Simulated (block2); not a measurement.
# DMRG/STO-3G run of CH3F (fluoromethane)

What is the vertical singlet–triplet gap of CH3F (fluoromethane) at DMRG/STO-3G? 

Program for the calculation: block2 0.5.4.

4 further runs of the same task are left out: 1 that didn't finish, 3 set aside as unsound or not needed.

**What is known from experiment.**

The species is fluoromethane, a symmetric top of C₃ᵥ symmetry, and most of the values are compiled ones from reference works. The compiled geometry has a C–F bond of 1.383 Å, a C–H bond of 1.100 Å and an H–C–H angle of 110.6° [6]; a rounded C–F length of 139 pm is also tabulated [10]. Hard X-ray diffraction on the fluid near and above its critical point gave a C–F distance of 1.416 ± 0.008 Å, independent of density [9]. This distance, called an equilibrium one in the source, comes from a Debye-equation fit with a separate displacement parameter [9]. It exceeds the compiled 1.383 Å by 0.033 Å, about four times its stated uncertainty, and is unusually long for this molecule, so it is a poor reference for the free-molecule geometry. The rotational constant B, perpendicular to the symmetry axis, is 25536.12 MHz [8]. An older microwave value of 0.851204 cm⁻¹ [7] is about 0.07% lower on conversion; the former is preferred because it matches the well-established ground-state constant.

The C–F stretch ν₃ of the isolated monomer lies at 1048.6 cm⁻¹ in the infrared [13]. An older compiled value puts the CH₃ deformation ν₂ at 1468 cm⁻¹ [14], but this figure is closer to the degenerate deformation ν₅, which lies slightly above ν₂, so the assignment is doubtful. The electric dipole moment is given as 6.19 × 10⁻³⁰ C m [1], 1.85 D [2] and 1.858 D [3], which agree to within 0.01 D. The mean static polarisability, from the dielectric constant, is 3.30 × 10⁻⁴⁰ C² m² J⁻¹ [1].

Photoelectron spectroscopy gives an adiabatic ionisation energy of 12.54 eV and a vertical one of 13.05 eV for the 2e orbital [4]; another compilation has 12.47 eV for the first ionisation energy [5]. The vertical value is the one to set beside a calculation at the fixed geometry of the neutral molecule. Core-level binding energies from X-ray photoelectron spectroscopy are 293.6 ± 0.2 eV for C 1s and 692.4 ± 0.2 eV for F 1s [11]. The proton affinity is 598.9 kJ/mol [12], and the C–F bond strength, for dissociation into CH₃ and F, is 460 kJ/mol [10]. Relative to a static calculation, anharmonicity lowers the C–F stretch by roughly 20–30 cm⁻¹, zero-point energy lowers the bond strength by roughly 25 kJ/mol, and the dielectric polarisability includes a positive vibrational part beyond the electronic one.

The compiled ¹H NMR shifts of the methyl protons are 4.26 ppm [18], 4.3 ppm [17] and 4.5 ppm [16], and the geminal ²J(H–H) coupling is −9.6 Hz [15]; these are suited only to coarse comparison.

Sources

[1] a printed reference work, on molecular polarisabilities and hyperpolarisabilities of small molecules
[2] a printed reference work, on gas-phase electric dipole moments of small molecules
[3] a printed reference work, on permittivity and dipole moments of gases
[4] a printed reference work, on ionization energies of small gas-phase molecules
[5] a printed reference work, on gas-phase proton affinities and ionisation energies
[6] a printed reference work, on calculated and experimental geometries of small molecules
[7] a printed reference work, on microwave rotational spectroscopy of symmetric top molecules
[8] a printed reference work, on rotational energy levels of symmetric rotor molecules
[9] "The structure of fluid trifluoromethane and methylfluoride" (2000, arXiv:cond-mat/0006157)
[10] a printed reference work, on naming, properties and preparation of alkyl halides
[11] a printed reference work, on core-level binding energies of small gas molecules
[12] a printed reference work, on gas-phase proton affinities of small molecules
[13] a printed reference work, on infrared predissociation spectroscopy of size-selected molecular clusters
[14] a printed reference work, on photoelectron spectra of fluoromethanes and halogenated ethane
[15] a printed reference work, on geminal proton coupling constants in NMR spectroscopy
[16] a printed reference work, on proton NMR chemical shifts of organic groups
[17] a printed reference work, on proton NMR shifts, units and azeotrope tables
[18] a printed reference work, on proton NMR chemical shifts and substituent effects

This is context; the session makes no direct comparison.

### Step 1. The structure to begin with

CH3F has 5 atoms, charge 0, and is taken as a singlet. SMILES: `CF`. The coordinates come from a PBE0-D4/def2-TZVP relaxation.

Bond lengths: C1–F2 1.376 Å, C1–H3 1.092 Å, C1–H4 1.092 Å, C1–H5 1.092 Å. Angles: F2–C1–H3 109.1°, F2–C1–H4 109.1°, F2–C1–H5 109.1°, H3–C1–H4 109.9°, H3–C1–H5 109.9°, H4–C1–H5 109.9°.

### Step 2. The energy at DMRG/STO-3G

integrals.py reads:

```python
import numpy as np
from pyscf import ao2mo, cc, dft, gto, lo, mcscf, mp, scf
from pyscf.tools import fcidump

mol = gto.M(atom=[
    ("C", (-0.050700, 0.032900, 0.007800)),
    ("F", (1.094100, -0.710500, -0.168600)),
    ("H", (-0.918700, -0.626900, -0.058000)),
    ("H", (-0.104800, 0.796000, -0.772000)),
    ("H", (-0.019800, 0.508500, 0.990700)),
], basis="sto-3g", verbose=3, max_memory=2000)
print("nao                           : %d" % (mol.nao))
mf = scf.RHF(mol)
mf.conv_tol = 1e-10
mf.max_cycle = 200
mf.kernel()
if not mf.converged:
    mf = mf.newton().run(mf.mo_coeff, mf.mo_occ)
print(f"E(SCF)                        : {mf.e_tot:.10f}")
ref = mf
pt = mp.MP2(ref, frozen=2).run()
mycc = cc.CCSD(ref, frozen=2)
mycc.max_cycle = 150
mycc.kernel()
print(f"E(MP2)                        : {pt.e_tot:.10f}")
if mycc.converged:
    print(f"E(CCSD)                       : {mycc.e_tot:.10f}")
    print("E(CCSD(T))                    : %.10f" % (mycc.e_tot + mycc.ccsd_t()))
    print("T1                            : %.4f" % (mycc.get_t1_diagnostic()))
ks = dft.RKS(mol, xc="tpss").set(conv_tol=1e-9, verbose=3).run()
if ks.converged:
    print(f"E(TPSS)                       : {ks.e_tot:.8f}")
ks = dft.RKS(mol, xc="b3lyp").set(conv_tol=1e-9, verbose=3).run()
if ks.converged:
    print("E(B3LYP)                      : %.8f" % (ks.e_tot))
ks = dft.RKS(mol, xc="hse06").set(conv_tol=1e-9, verbose=3).run()
if ks.converged:
    print(f"E(HSE06)                      : {ks.e_tot:.8f}")
mo = mf.mo_coeff.copy()
for a, b in ((2, 9), (9, 13)):
    if b - a > 1:
        mo[:, a:b] = lo.PM(mol, mo[:, a:b]).kernel()
mf.mo_coeff = mo
cas = mcscf.CASCI(mf, 11, 14)
h1, ecore = cas.get_h1eff()
fcidump.from_integrals("FCIDUMP", h1, cas.get_h2eff(), 11, 14, nuc=ecore, ms=0)
ci = mcscf.CASCI(mf, 11, (7, 7))
ci.fix_spin_(ss=0)
ci.fcisolver.conv_tol = 1e-10
ci.fcisolver.max_cycle = 200
ci.kernel()
print(f"E(FCI)                        : {ci.e_tot:.10f}")
```

block.conf reads:

```
sym c1
orbitals FCIDUMP
nelec 14
spin 0
irrep 1
occ 2 2 2 2 2 2 2 0 0 0 0
cbias 0.3
schedule
0 12 1E-07 1E-03
4 25 1E-07 1E-04
6 50 1E-07 1E-04
10 100 1E-07 1E-05
13 100 1E-08 0.0
end
maxiter 19
sweep_tol 1E-06
fiedler
mem 1g
num_thrds 1
prefix ./tmp
outputlevel 1
onepdm
```

Launch:

```
python integrals.py && block2main block.conf
```

Standard output:

```text
$ python integrals.py
[... 1 line left out ...]
converged SCF energy = -137.168416395653
[... 9 lines left out ...]
converged SCF energy = -137.828718700242
[... 1 line left out ...]
converged SCF energy = -137.795176008245
[... 1 line left out ...]
converged SCF energy = -137.686355389654
[... 40 lines left out ...]
integral sym error =            0
[... 57 lines left out ...]
Final canonical form =  CRRRRRRRRRR 0
DMRG Energy = -137.262771657603139
[... 16 lines left out ...]
Expectation | Direction =  forward | BRA bond dimension =  100 | KET bond dimension =  100
Time elapsed =      0.053
NPDM Sorting | Nsites =    11 | Nmaxops =  2 | DotSite = 2 | SymbolFree = T | Compressed = T | LowMem = F | Mem = 968 B
Ttotal =      0.000

DMRG OCC =   1.997 1.978 1.997 1.978 1.968 1.978 1.997 0.037 0.023 0.023 0.023
```

Run time: 8.7 s. Hardware: 1 thread of Arm Neoverse V2, shared host; peak memory 0.18 GiB.

### Step 3. The triplet: a single-point energy at DMRG/STO-3G

prepare.py reads:

```python
from pyscf import ao2mo, cc, dft, gto, mcscf, mp, scf
from pyscf.tools import fcidump

geom = """
C     -0.050700     0.032900     0.007800
F      1.094100    -0.710500    -0.168600
H     -0.918700    -0.626900    -0.058000
H     -0.104800     0.796000    -0.772000
H     -0.019800     0.508500     0.990700
"""
mol = gto.M(
    atom=geom,
    basis="sto-3g",
    charge=0,
    spin=2,
    verbose=4,
)
print("basis functions: %d" % (mol.nao))
mf = scf.ROHF(mol)
mf.conv_tol = 1e-10
mf.max_cycle = 200
mf.kernel()
if not mf.converged:
    mf = mf.newton().run(mf.mo_coeff, mf.mo_occ)
print(f"SCF energy: {mf.e_tot:.10f}")
# MP2, CCSD and CCSD(T) with the same frozen core
ref = scf.UHF(mol).run(mf.make_rdm1(), conv_tol=1e-10)
pt = mp.MP2(ref, frozen=2).run()
mycc = cc.CCSD(ref, frozen=2)
mycc.max_cycle = 150
mycc.kernel()
print("MP2 total energy: %.10f" % (pt.e_tot))
if mycc.converged:
    print("E(CCSD): %.10f" % (mycc.e_tot))
    print(f"E(CCSD(T)): {mycc.e_tot + mycc.ccsd_t():.10f}")
# a few density functionals on the same geometry and basis
ks = dft.UKS(mol, xc="tpss").set(conv_tol=1e-9, verbose=3).run(mf.make_rdm1())
if ks.converged:
    print(f"E(TPSS): {ks.e_tot:.8f}")
ks = dft.UKS(mol, xc="b3lyp").set(conv_tol=1e-9, verbose=3).run(mf.make_rdm1())
if ks.converged:
    print("E(B3LYP): %.8f" % (ks.e_tot))
ks = dft.UKS(mol, xc="hse06").set(conv_tol=1e-9, verbose=3).run(mf.make_rdm1())
if ks.converged:
    print(f"E(HSE06): {ks.e_tot:.8f}")
# natural orbitals of MP2 give a compact matrix product state
occ_no, mo = mcscf.addons.make_natural_orbitals(mp.MP2(mf.to_uhf(), frozen=2).run())
mf.mo_coeff = mo
# FCIDUMP for the DMRG program
cas = mcscf.CASCI(mf, 11, 14)
h1, ecore = cas.get_h1eff()
fcidump.from_integrals("FCIDUMP", h1, cas.get_h2eff(), 11, 14, nuc=ecore, ms=2)
# exact diagonalisation in the same space
ci = mcscf.CASCI(mf, 11, (8, 6))
ci.fix_spin_(ss=2)
ci.fcisolver.conv_tol = 1e-10
ci.fcisolver.max_cycle = 200
ci.kernel()
print("E(FCI): %.10f" % (ci.e_tot))
```

dmrg.conf reads:

```
sym c1
orbitals FCIDUMP
nelec 14
spin 2
irrep 1
occ 2 2 2 2 2 2 1 1 0 0 0
cbias 0.3
schedule
0 12 1E-07 1E-03
2 25 1E-07 1E-04
4 50 1E-07 1E-04
8 100 1E-07 1E-05
10 100 1E-08 0.0
end
maxiter 16
sweep_tol 1E-06
noreorder
mem 1g
num_thrds 1
prefix ./tmp
outputlevel 2
onepdm
```

Launch:

```
python prepare.py && block2main dmrg.conf
```

Standard output:

```text
$ python prepare.py

[... 69 lines left out ...]
SCF energy: -136.7824665547
[... 201 lines left out ...]
WARN: HOMO 0.207081384678479 >= LUMO -0.0931994365552733
[... 85 lines left out ...]
WARN: HOMO 0.211058460170406 >= LUMO -0.0877898066696132
[... 159 lines left out ...]
 <-- Site =    2-   3 .. Mmps =   12 Ndav =   3 E =   -136.8243392073 Error = 5.44e-05 FLOPS = 1.52e+08 Tdav = 0.00 T = 0.01
[... 73 lines left out ...]
 <-- Site =    4-   5 .. Mmps =   50 Ndav =   4 E =   -136.8495760650 Error = 9.25e-06 FLOPS = 2.02e+09 Tdav = 0.01 T = 0.04
[... 73 lines left out ...]
 <-- Site =    6-   7 .. Mmps =  100 Ndav =   3 E =   -136.8507506924 Error = 1.92e-07 FLOPS = 2.82e+09 Tdav = 0.08 T = 0.11
[... 88 lines left out ...]
 --> Site =    4-   5 .. Nterms =           13 Error =  0.000000002467/ 0.000000000000 FLOPS = 2.31e+09 Tmult = 0.00 T = 0.01
 --> Site =    5-   6 .. Nterms =           11 Error =  0.000001686151/ 0.000000000000 FLOPS = 3.07e+09 Tmult = 0.00 T = 0.01
 --> Site =    6-   7 .. Nterms =            9 Error =  0.000002975263/ 0.000000000000 FLOPS = 2.44e+09 Tmult = 0.00 T = 0.01
 --> Site =    7-   8 .. Nterms =            7 Error =  0.000000000000/ 0.000000000000 FLOPS = 1.19e+09 Tmult = 0.00 T = 0.01
 --> Site =    8-   9 .. Nterms =            5 Error =  0.000000000000/ 0.000000000000 FLOPS = 3.97e+08 Tmult = 0.00 T = 0.01
 --> Site =    9-  10 .. Nterms =            4 Error =  0.000000000000/ 0.000000000000 FLOPS = 2.19e+08 Tmult = 0.00 T = 0.00
[... 7 lines left out ...]
NPDM Sorting | Nsites =    11 | Nmaxops =  2 | DotSite = 2 | SymbolFree = T | Compressed = T | LowMem = F | Mem = 968 B
 Site =     0 ..  T = 0.000
 Site =     1 ..  T = 0.000
 Site =     2 ..  T = 0.000
 Site =     3 ..  T = 0.000
 Site =     4 ..  T = 0.000
 Site =     5 ..  T = 0.000
 Site =     6 ..  T = 0.000
 Site =     7 ..  T = 0.000
 Site =     8 ..  T = 0.000
 Site =     9 ..  T = 0.000
Ttotal =      0.000

DMRG OCC =   2.000 1.999 1.995 1.981 1.971 1.974 1.002 1.006 0.024 0.024 0.024
```

Wall time 20 s (1 thread of Arm Neoverse V2, shared host); peak memory 0.19 GiB.

### Step 4. Summary of results

Level: DMRG/STO-3G, 2 core orbitals frozen.

| quantity | value |
| --- | --- |
| run 1, DMRG/STO-3G: total energy | -137.26277 Eh |
| run 1, DMRG/STO-3G: T1 diagnostic of the CCSD step | 0.006 |
| triplet: total energy | -136.85092 Eh |
| vertical energy of the triplet above the singlet | 11.207 eV |

At this shape the triplet lies 11.21 eV (258 kcal/mol) above the singlet. In a minimal basis such a difference can be off by several eV, whatever the method.
